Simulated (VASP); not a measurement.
# InP (F-43m) in VASP: a series of runs, part 6 of 8

VASP 6.6.1. Earlier steps stand in the parts before.

## 70. Equation of state, PBE, 24.41 Å³/atom

The input, INCAR:

```
ADDGRID = F
ALGO = Normal
EDIFF = 1E-4
ENCUT = 800
GGA = PE
ISIF = 2
ISMEAR = 0
LASPH = T
LCHARG = F
LREAL = F
LWAVE = F
NELM = 100
PREC = Accurate
SIGMA = 0.05
```

The input, KPOINTS:

```
k-points
0
Gamma
  6 6 6
```

The input, POSCAR:

```
InP
1.0
    0.0000000000      2.9008969659      2.9008969659
    2.9008969659      0.0000000000      2.9008969659
    2.9008969659      2.9008969659      0.0000000000
In P
1 1
Direct
    0.0000000000      0.0000000000      0.0000000000
    0.7500000000      0.7500000000      0.7500000000
```

On the command line:

```console
$ cat potpaw_PBE.64/In_d/POTCAR potpaw_PBE.64/P_h/POTCAR > POTCAR
$ mpirun -np 1 vasp_std > vasp.out
```

It took 11 s on 1 thread of Intel Xeon Platinum 8488C (Sapphire Rapids), shared host; peak memory 0.24 GiB.

These settings aren't checked as converged: the numbers below hold their error.

What came out:

- Free energy: -8.3292 eV
- Pressure: 5.7 GPa
- Band gap on the k mesh: 0.88 eV, direct

Caveat: spin-orbit coupling is left out, which moves the levels of the heavy elements.

## 71. Equation of state, PBE, 25.92 Å³/atom

INCAR is that of step 70.

KPOINTS is that of step 70.

The input, POSCAR:

```
InP
1.0
    0.0000000000      2.9595167386      2.9595167386
    2.9595167386      0.0000000000      2.9595167386
    2.9595167386      2.9595167386      0.0000000000
In P
1 1
Direct
    0.0000000000      0.0000000000      0.0000000000
    0.7500000000      0.7500000000      0.7500000000
```

On the command line:

```console
$ cat potpaw_PBE.64/In_d/POTCAR potpaw_PBE.64/P_h/POTCAR > POTCAR
$ mpirun -np 1 vasp_std > vasp.out
```

Wall time 12 s (1 thread of Intel Xeon Platinum 8488C (Sapphire Rapids), shared host); peak memory 0.23 GiB.

The run converged, but some of its settings lie outside the range that counts as converged, so its numbers aren't taken as properties of the crystal.

Results:

```yaml
Free_energy: -8.3931 eV
Pressure: 1.2 GPa
Band_gap_on_the_k_mesh: 0.55 eV, direct
```

Caveat: spin-orbit coupling is left out, which moves the levels of the heavy elements.

## 72. Equation of state, PBE, 24.41 Å³/atom

INCAR, as its differences from that of step 71:

```diff
@@ -2,3 +2,3 @@
 ALGO = Normal
-EDIFF = 1E-4
+EDIFF = 1E-5
 ENCUT = 800
```

KPOINTS is that of step 71.

The input, POSCAR:

```
InP
1.0
    0.0000000000      2.9008969659      2.9008969659
    2.9008969659      0.0000000000      2.9008969659
    2.9008969659      2.9008969659      0.0000000000
In P
1 1
Direct
    0.0000000000      0.0000000000      0.0000000000
    0.7500000000      0.7500000000      0.7500000000
```

Potentials or basis: VASP PAW PBE potentials, release 64 (In_d, P_h).

On the command line:

```console
$ cat potpaw_PBE.64/In_d/POTCAR potpaw_PBE.64/P_h/POTCAR > POTCAR
$ mpirun -np 1 vasp_std > vasp.out
```

Wall time 12 s (1 thread of Intel Xeon Platinum 8488C (Sapphire Rapids), shared host); peak memory 0.24 GiB.

The run converged, but some of its settings lie outside the range that counts as converged, so its numbers aren't taken as properties of the crystal.

What came out:

```yaml
Free_energy: -8.3292 eV
Pressure: 5.7 GPa
Band_gap_on_the_k_mesh: 0.88 eV, direct
```

Caveat: spin-orbit coupling is left out, which moves the levels of the heavy elements.

## 73. Equation of state, PBE, 25.92 Å³/atom

INCAR is that of step 72.

KPOINTS is that of step 72.

The input, POSCAR:

```
InP
1.0
    0.0000000000      2.9595167386      2.9595167386
    2.9595167386      0.0000000000      2.9595167386
    2.9595167386      2.9595167386      0.0000000000
In P
1 1
Direct
    0.0000000000      0.0000000000      0.0000000000
    0.7500000000      0.7500000000      0.7500000000
```

On the command line:

```console
$ cat potpaw_PBE.64/In_d/POTCAR potpaw_PBE.64/P_h/POTCAR > POTCAR
$ mpirun -np 1 vasp_std > vasp.out
```

It took 16 s on 1 thread of Intel Xeon Platinum 8488C (Sapphire Rapids), shared host; peak memory 0.23 GiB.

The run converged, but some of its settings lie outside the range that counts as converged, so its numbers aren't taken as properties of the crystal.

What came out:

```
Free energy            : -8.3931 eV
Pressure               : 1.2 GPa
Band gap on the k mesh : 0.55 eV, direct
```

Caveat: spin-orbit coupling is left out, which moves the levels of the heavy elements.

## 74. Equation of state, PBE, 24.41 Å³/atom

INCAR, as its differences from that of step 73:

```diff
@@ -2,3 +2,3 @@
 ALGO = Normal
-EDIFF = 1E-5
+EDIFF = 1E-6
 ENCUT = 800
```

KPOINTS is that of step 73.

The input, POSCAR:

```
InP
1.0
    0.0000000000      2.9008969659      2.9008969659
    2.9008969659      0.0000000000      2.9008969659
    2.9008969659      2.9008969659      0.0000000000
In P
1 1
Direct
    0.0000000000      0.0000000000      0.0000000000
    0.7500000000      0.7500000000      0.7500000000
```

On the command line:

```console
$ cat potpaw_PBE.64/In_d/POTCAR potpaw_PBE.64/P_h/POTCAR > POTCAR
$ mpirun -np 1 vasp_std > vasp.out
```

Wall time 15 s (1 thread of Intel Xeon Platinum 8488C (Sapphire Rapids), shared host); peak memory 0.24 GiB.

The run converged, but some of its settings lie outside the range that counts as converged, so its numbers aren't taken as properties of the crystal.

Results:

```yaml
Free_energy: -8.3292 eV
Pressure: 5.8 GPa
Band_gap_on_the_k_mesh: 0.88 eV, direct
```

Caveat: spin-orbit coupling is left out, which moves the levels of the heavy elements.

## 75. Equation of state, PBE, 25.92 Å³/atom

INCAR is that of step 74.

KPOINTS is that of step 74.

The input, POSCAR:

```
InP
1.0
    0.0000000000      2.9595167386      2.9595167386
    2.9595167386      0.0000000000      2.9595167386
    2.9595167386      2.9595167386      0.0000000000
In P
1 1
Direct
    0.0000000000      0.0000000000      0.0000000000
    0.7500000000      0.7500000000      0.7500000000
```

Potentials or basis: VASP PAW PBE potentials, release 64 (In_d, P_h).

On the command line:

```console
$ cat potpaw_PBE.64/In_d/POTCAR potpaw_PBE.64/P_h/POTCAR > POTCAR
$ mpirun -np 1 vasp_std > vasp.out
```

Run time: 21 s. Hardware: 1 thread of Intel Xeon Platinum 8488C (Sapphire Rapids), shared host; peak memory 0.23 GiB.

These settings aren't checked as converged: the numbers below hold their error.

Results:

* Free energy: -8.3931 eV
* Pressure: 1.2 GPa
* Band gap on the k mesh: 0.55 eV, direct

Caveat: spin-orbit coupling is left out, which moves the levels of the heavy elements.

## 76. Equation of state, PBE, 24.41 Å³/atom

INCAR, as its differences from that of step 75:

```diff
@@ -1,4 +1,4 @@
-ADDGRID = F
+ADDGRID = T
 ALGO = Normal
-EDIFF = 1E-6
+EDIFF = 1E-7
 ENCUT = 800
```

KPOINTS is that of step 75.

The input, POSCAR:

```
InP
1.0
    0.0000000000      2.9008969659      2.9008969659
    2.9008969659      0.0000000000      2.9008969659
    2.9008969659      2.9008969659      0.0000000000
In P
1 1
Direct
    0.0000000000      0.0000000000      0.0000000000
    0.7500000000      0.7500000000      0.7500000000
```

On the command line:

```console
$ cat potpaw_PBE.64/In_d/POTCAR potpaw_PBE.64/P_h/POTCAR > POTCAR
$ mpirun -np 1 vasp_std > vasp.out
```

Wall time 26 s (1 thread of Intel Xeon Platinum 8488C (Sapphire Rapids), shared host); peak memory 0.41 GiB.

These settings aren't checked as converged: the numbers below hold their error.

Results:

```
Free energy            : -8.3292 eV
Pressure               : 5.8 GPa
Band gap on the k mesh : 0.88 eV, direct
```

Caveat: spin-orbit coupling is left out, which moves the levels of the heavy elements.

## 77. Equation of state, PBE, 25.92 Å³/atom

INCAR is that of step 76.

KPOINTS is that of step 76.

The input, POSCAR:

```
InP
1.0
    0.0000000000      2.9595167386      2.9595167386
    2.9595167386      0.0000000000      2.9595167386
    2.9595167386      2.9595167386      0.0000000000
In P
1 1
Direct
    0.0000000000      0.0000000000      0.0000000000
    0.7500000000      0.7500000000      0.7500000000
```

On the command line:

```console
$ cat potpaw_PBE.64/In_d/POTCAR potpaw_PBE.64/P_h/POTCAR > POTCAR
$ mpirun -np 1 vasp_std > vasp.out
```

Wall time 25 s (1 thread of Intel Xeon Platinum 8488C (Sapphire Rapids), shared host); peak memory 0.4 GiB.

These settings aren't checked as converged: the numbers below hold their error.

What came out:

```
Free energy            : -8.3931 eV
Pressure               : 1.2 GPa
Band gap on the k mesh : 0.55 eV, direct
```

Caveat: spin-orbit coupling is left out, which moves the levels of the heavy elements.

## 78. Equation of state, PBE, 24.41 Å³/atom

INCAR, as its differences from that of step 77:

```diff
@@ -1,2 +1,2 @@
-ADDGRID = T
+ADDGRID = F
 ALGO = Normal
@@ -7,3 +7,3 @@
 ISMEAR = 0
-LASPH = T
+LASPH = F
 LCHARG = F
```

KPOINTS is that of step 77.

The input, POSCAR:

```
InP
1.0
    0.0000000000      2.9008969659      2.9008969659
    2.9008969659      0.0000000000      2.9008969659
    2.9008969659      2.9008969659      0.0000000000
In P
1 1
Direct
    0.0000000000      0.0000000000      0.0000000000
    0.7500000000      0.7500000000      0.7500000000
```

Potentials or basis: VASP PAW PBE potentials, release 64 (In_d, P_h).

On the command line:

```console
$ cat potpaw_PBE.64/In_d/POTCAR potpaw_PBE.64/P_h/POTCAR > POTCAR
$ mpirun -np 1 vasp_std > vasp.out
```

Run time: 15 s. Hardware: 1 thread of Intel Xeon Platinum 8488C (Sapphire Rapids), shared host; peak memory 0.23 GiB.

The run converged, but some of its settings lie outside the range that counts as converged, so its numbers aren't taken as properties of the crystal.

What came out:

```yaml
Free_energy: -8.3284 eV
Pressure: 5.8 GPa
Band_gap_on_the_k_mesh: 0.88 eV, direct
```

Caveat: spin-orbit coupling is left out, which moves the levels of the heavy elements.

## 79. Equation of state, PBE, 25.92 Å³/atom

INCAR is that of step 78.

KPOINTS is that of step 78.

The input, POSCAR:

```
InP
1.0
    0.0000000000      2.9595167386      2.9595167386
    2.9595167386      0.0000000000      2.9595167386
    2.9595167386      2.9595167386      0.0000000000
In P
1 1
Direct
    0.0000000000      0.0000000000      0.0000000000
    0.7500000000      0.7500000000      0.7500000000
```

On the command line:

```console
$ cat potpaw_PBE.64/In_d/POTCAR potpaw_PBE.64/P_h/POTCAR > POTCAR
$ mpirun -np 1 vasp_std > vasp.out
```

Run time: 15 s. Hardware: 1 thread of Intel Xeon Platinum 8488C (Sapphire Rapids), shared host; peak memory 0.24 GiB.

The run converged, but some of its settings lie outside the range that counts as converged, so its numbers aren't taken as properties of the crystal.

Results:

```
Free energy            : -8.3925 eV
Pressure               : 1.3 GPa
Band gap on the k mesh : 0.55 eV, direct
```

Caveat: spin-orbit coupling is left out, which moves the levels of the heavy elements.

## 80. Equation of state, PBE, 24.41 Å³/atom

The input, INCAR:

```
ADDGRID = F
ALGO = Normal
EDIFF = 1E-4
ENCUT = 800
GGA = PE
ISIF = 2
ISMEAR = 0
LASPH = T
LCHARG = F
LREAL = Auto
LWAVE = F
NELM = 100
PREC = Normal
SIGMA = 0.05
```

KPOINTS is that of step 79.

The input, POSCAR:

```
InP
1.0
    0.0000000000      2.9008969659      2.9008969659
    2.9008969659      0.0000000000      2.9008969659
    2.9008969659      2.9008969659      0.0000000000
In P
1 1
Direct
    0.0000000000      0.0000000000      0.0000000000
    0.7500000000      0.7500000000      0.7500000000
```

On the command line:

```console
$ cat potpaw_PBE.64/In_d/POTCAR potpaw_PBE.64/P_h/POTCAR > POTCAR
$ mpirun -np 1 vasp_std > vasp.out
```

Wall time 6.8 s (1 thread of Intel Xeon Platinum 8488C (Sapphire Rapids), shared host); peak memory 0.16 GiB.

The run converged, but some of its settings lie outside the range that counts as converged, so its numbers aren't taken as properties of the crystal.

What came out:

```
Free energy            : -8.3362 eV
Pressure               : 5.8 GPa
Band gap on the k mesh : 0.88 eV, direct
```

Caveat: spin-orbit coupling is left out, which moves the levels of the heavy elements.

## 81. Equation of state, PBE, 25.92 Å³/atom

INCAR is that of step 80.

KPOINTS is that of step 80.

The input, POSCAR:

```
InP
1.0
    0.0000000000      2.9595167386      2.9595167386
    2.9595167386      0.0000000000      2.9595167386
    2.9595167386      2.9595167386      0.0000000000
In P
1 1
Direct
    0.0000000000      0.0000000000      0.0000000000
    0.7500000000      0.7500000000      0.7500000000
```

Potentials or basis: VASP PAW PBE potentials, release 64 (In_d, P_h).

On the command line:

```console
$ cat potpaw_PBE.64/In_d/POTCAR potpaw_PBE.64/P_h/POTCAR > POTCAR
$ mpirun -np 1 vasp_std > vasp.out
```

Wall time 8.4 s (1 thread of Intel Xeon Platinum 8488C (Sapphire Rapids), shared host); peak memory 0.16 GiB.

The run converged, but some of its settings lie outside the range that counts as converged, so its numbers aren't taken as properties of the crystal.

What came out:

```
Free energy            : -8.3978 eV
Pressure               : 1.2 GPa
Band gap on the k mesh : 0.55 eV, direct
```

Caveat: spin-orbit coupling is left out, which moves the levels of the heavy elements.

## 82. Equation of state, PBE, 24.41 Å³/atom

The input, INCAR:

```
ADDGRID = F
ALGO = Normal
EDIFF = 1E-7
ENCUT = 600
GGA = PE
ISIF = 2
ISMEAR = 0
LASPH = T
LCHARG = F
LREAL = F
LWAVE = F
NELM = 100
PREC = Accurate
SIGMA = 0.05
```

The input, KPOINTS:

```
k-points
0
Gamma
  7 7 7
```

The input, POSCAR:

```
InP
1.0
    0.0000000000      2.9008969659      2.9008969659
    2.9008969659      0.0000000000      2.9008969659
    2.9008969659      2.9008969659      0.0000000000
In P
1 1
Direct
    0.0000000000      0.0000000000      0.0000000000
    0.7500000000      0.7500000000      0.7500000000
```

On the command line:

```console
$ cat potpaw_PBE.64/In_d/POTCAR potpaw_PBE.64/P_h/POTCAR > POTCAR
$ mpirun -np 1 vasp_std > vasp.out
```

It took 12 s on 1 thread of Intel Xeon Platinum 8488C (Sapphire Rapids), shared host; peak memory 0.2 GiB.

The run converged, but some of its settings lie outside the range that counts as converged, so its numbers aren't taken as properties of the crystal.

Results:

```
Free energy            : -8.3369 eV
Pressure               : 5.7 GPa
Band gap on the k mesh : 0.88 eV, direct
```

Caveat: spin-orbit coupling is left out, which moves the levels of the heavy elements.

## 83. Equation of state, PBE, 25.92 Å³/atom

INCAR is that of step 82.

KPOINTS is that of step 82.

The input, POSCAR:

```
InP
1.0
    0.0000000000      2.9595167386      2.9595167386
    2.9595167386      0.0000000000      2.9595167386
    2.9595167386      2.9595167386      0.0000000000
In P
1 1
Direct
    0.0000000000      0.0000000000      0.0000000000
    0.7500000000      0.7500000000      0.7500000000
```

On the command line:

```console
$ cat potpaw_PBE.64/In_d/POTCAR potpaw_PBE.64/P_h/POTCAR > POTCAR
$ mpirun -np 1 vasp_std > vasp.out
```

It took 12 s on 1 thread of Intel Xeon Platinum 8488C (Sapphire Rapids), shared host; peak memory 0.2 GiB.

The run converged, but some of its settings lie outside the range that counts as converged, so its numbers aren't taken as properties of the crystal.

What came out:

```
Free energy            : -8.4009 eV
Pressure               : 1.2 GPa
Band gap on the k mesh : 0.55 eV, direct
```

Caveat: spin-orbit coupling is left out, which moves the levels of the heavy elements.

## 84. Equation of state, PBE, 24.41 Å³/atom

INCAR, as its differences from that of step 83:

```diff
@@ -3,3 +3,3 @@
 EDIFF = 1E-7
-ENCUT = 600
+ENCUT = 900
 GGA = PE
```

The input, KPOINTS:

```
k-points
0
Gamma
  6 6 6
```

The input, POSCAR:

```
InP
1.0
    0.0000000000      2.9008969659      2.9008969659
    2.9008969659      0.0000000000      2.9008969659
    2.9008969659      2.9008969659      0.0000000000
In P
1 1
Direct
    0.0000000000      0.0000000000      0.0000000000
    0.7500000000      0.7500000000      0.7500000000
```

Potentials or basis: VASP PAW PBE potentials, release 64 (In_d, P_h).

On the command line:

```console
$ cat potpaw_PBE.64/In_d/POTCAR potpaw_PBE.64/P_h/POTCAR > POTCAR
$ mpirun -np 1 vasp_std > vasp.out
```

Run time: 16 s. Hardware: 1 thread of Intel Xeon Platinum 8488C (Sapphire Rapids), shared host; peak memory 0.24 GiB.

The run converged, but some of its settings lie outside the range that counts as converged, so its numbers aren't taken as properties of the crystal.

Results:

```
Free energy            : -8.3291 eV
Pressure               : 5.8 GPa
Band gap on the k mesh : 0.88 eV, direct
```

Caveat: spin-orbit coupling is left out, which moves the levels of the heavy elements.

## 85. Equation of state, PBE, 25.92 Å³/atom

INCAR is that of step 84.

KPOINTS is that of step 84.

The input, POSCAR:

```
InP
1.0
    0.0000000000      2.9595167386      2.9595167386
    2.9595167386      0.0000000000      2.9595167386
    2.9595167386      2.9595167386      0.0000000000
In P
1 1
Direct
    0.0000000000      0.0000000000      0.0000000000
    0.7500000000      0.7500000000      0.7500000000
```

On the command line:

```console
$ cat potpaw_PBE.64/In_d/POTCAR potpaw_PBE.64/P_h/POTCAR > POTCAR
$ mpirun -np 1 vasp_std > vasp.out
```

Wall time 20 s (1 thread of Intel Xeon Platinum 8488C (Sapphire Rapids), shared host); peak memory 0.25 GiB.

The run converged, but some of its settings lie outside the range that counts as converged, so its numbers aren't taken as properties of the crystal.

Results:

```
Free energy            : -8.3931 eV
Pressure               : 1.3 GPa
Band gap on the k mesh : 0.55 eV, direct
```

Caveat: spin-orbit coupling is left out, which moves the levels of the heavy elements.

## 86. Equation of state, PBE, 24.41 Å³/atom

INCAR, as its differences from that of step 85:

```diff
@@ -3,3 +3,3 @@
 EDIFF = 1E-7
-ENCUT = 900
+ENCUT = 700
 GGA = PE
```

The input, KPOINTS:

```
k-points
0
Gamma
  7 7 7
```

The input, POSCAR:

```
InP
1.0
    0.0000000000      2.9008969659      2.9008969659
    2.9008969659      0.0000000000      2.9008969659
    2.9008969659      2.9008969659      0.0000000000
In P
1 1
Direct
    0.0000000000      0.0000000000      0.0000000000
    0.7500000000      0.7500000000      0.7500000000
```

On the command line:

```console
$ cat potpaw_PBE.64/In_d/POTCAR potpaw_PBE.64/P_h/POTCAR > POTCAR
$ mpirun -np 1 vasp_std > vasp.out
```

Wall time 12 s (1 thread of Intel Xeon Platinum 8488C (Sapphire Rapids), shared host); peak memory 0.2 GiB.

These settings aren't checked as converged: the numbers below hold their error.

Results:

```
Free energy            : -8.3371 eV
Pressure               : 5.8 GPa
Band gap on the k mesh : 0.88 eV, direct
```

Caveat: spin-orbit coupling is left out, which moves the levels of the heavy elements.

## 87. Equation of state, PBE, 25.92 Å³/atom

INCAR is that of step 86.

KPOINTS is that of step 86.

The input, POSCAR:

```
InP
1.0
    0.0000000000      2.9595167386      2.9595167386
    2.9595167386      0.0000000000      2.9595167386
    2.9595167386      2.9595167386      0.0000000000
In P
1 1
Direct
    0.0000000000      0.0000000000      0.0000000000
    0.7500000000      0.7500000000      0.7500000000
```

Potentials or basis: VASP PAW PBE potentials, release 64 (In_d, P_h).

On the command line:

```console
$ cat potpaw_PBE.64/In_d/POTCAR potpaw_PBE.64/P_h/POTCAR > POTCAR
$ mpirun -np 1 vasp_std > vasp.out
```

Wall time 12 s (1 thread of Intel Xeon Platinum 8488C (Sapphire Rapids), shared host); peak memory 0.2 GiB.

These settings aren't checked as converged: the numbers below hold their error.

Results:

```yaml
Free_energy: -8.4010 eV
Pressure: 1.3 GPa
Band_gap_on_the_k_mesh: 0.55 eV, direct
```

Caveat: spin-orbit coupling is left out, which moves the levels of the heavy elements.

## 88. Equation of state, PBE, 24.41 Å³/atom

INCAR, as its differences from that of step 87:

```diff
@@ -3,3 +3,3 @@
 EDIFF = 1E-7
-ENCUT = 700
+ENCUT = 800
 GGA = PE
```

KPOINTS is that of step 87.

The input, POSCAR:

```
InP
1.0
    0.0000000000      2.9008969659      2.9008969659
    2.9008969659      0.0000000000      2.9008969659
    2.9008969659      2.9008969659      0.0000000000
In P
1 1
Direct
    0.0000000000      0.0000000000      0.0000000000
    0.7500000000      0.7500000000      0.7500000000
```

On the command line:

```console
$ cat potpaw_PBE.64/In_d/POTCAR potpaw_PBE.64/P_h/POTCAR > POTCAR
$ mpirun -np 1 vasp_std > vasp.out
```

Run time: 19 s. Hardware: 1 thread of Intel Xeon Platinum 8488C (Sapphire Rapids), shared host; peak memory 0.24 GiB.

The run converged, but some of its settings lie outside the range that counts as converged, so its numbers aren't taken as properties of the crystal.

What came out:

* Free energy: -8.3370 eV
* Pressure: 5.7 GPa
* Band gap on the k mesh: 0.88 eV, direct

Caveat: spin-orbit coupling is left out, which moves the levels of the heavy elements.

## 89. Equation of state, PBE, 25.92 Å³/atom

INCAR is that of step 88.

KPOINTS is that of step 88.

The input, POSCAR:

```
InP
1.0
    0.0000000000      2.9595167386      2.9595167386
    2.9595167386      0.0000000000      2.9595167386
    2.9595167386      2.9595167386      0.0000000000
In P
1 1
Direct
    0.0000000000      0.0000000000      0.0000000000
    0.7500000000      0.7500000000      0.7500000000
```

On the command line:

```console
$ cat potpaw_PBE.64/In_d/POTCAR potpaw_PBE.64/P_h/POTCAR > POTCAR
$ mpirun -np 1 vasp_std > vasp.out
```

It took 18 s on 1 thread of Intel Xeon Platinum 8488C (Sapphire Rapids), shared host; peak memory 0.24 GiB.

The run converged, but some of its settings lie outside the range that counts as converged, so its numbers aren't taken as properties of the crystal.

What came out:

```
Free energy            : -8.4009 eV
Pressure               : 1.2 GPa
Band gap on the k mesh : 0.55 eV, direct
```

Caveat: spin-orbit coupling is left out, which moves the levels of the heavy elements.

[end of part 6 of 8]
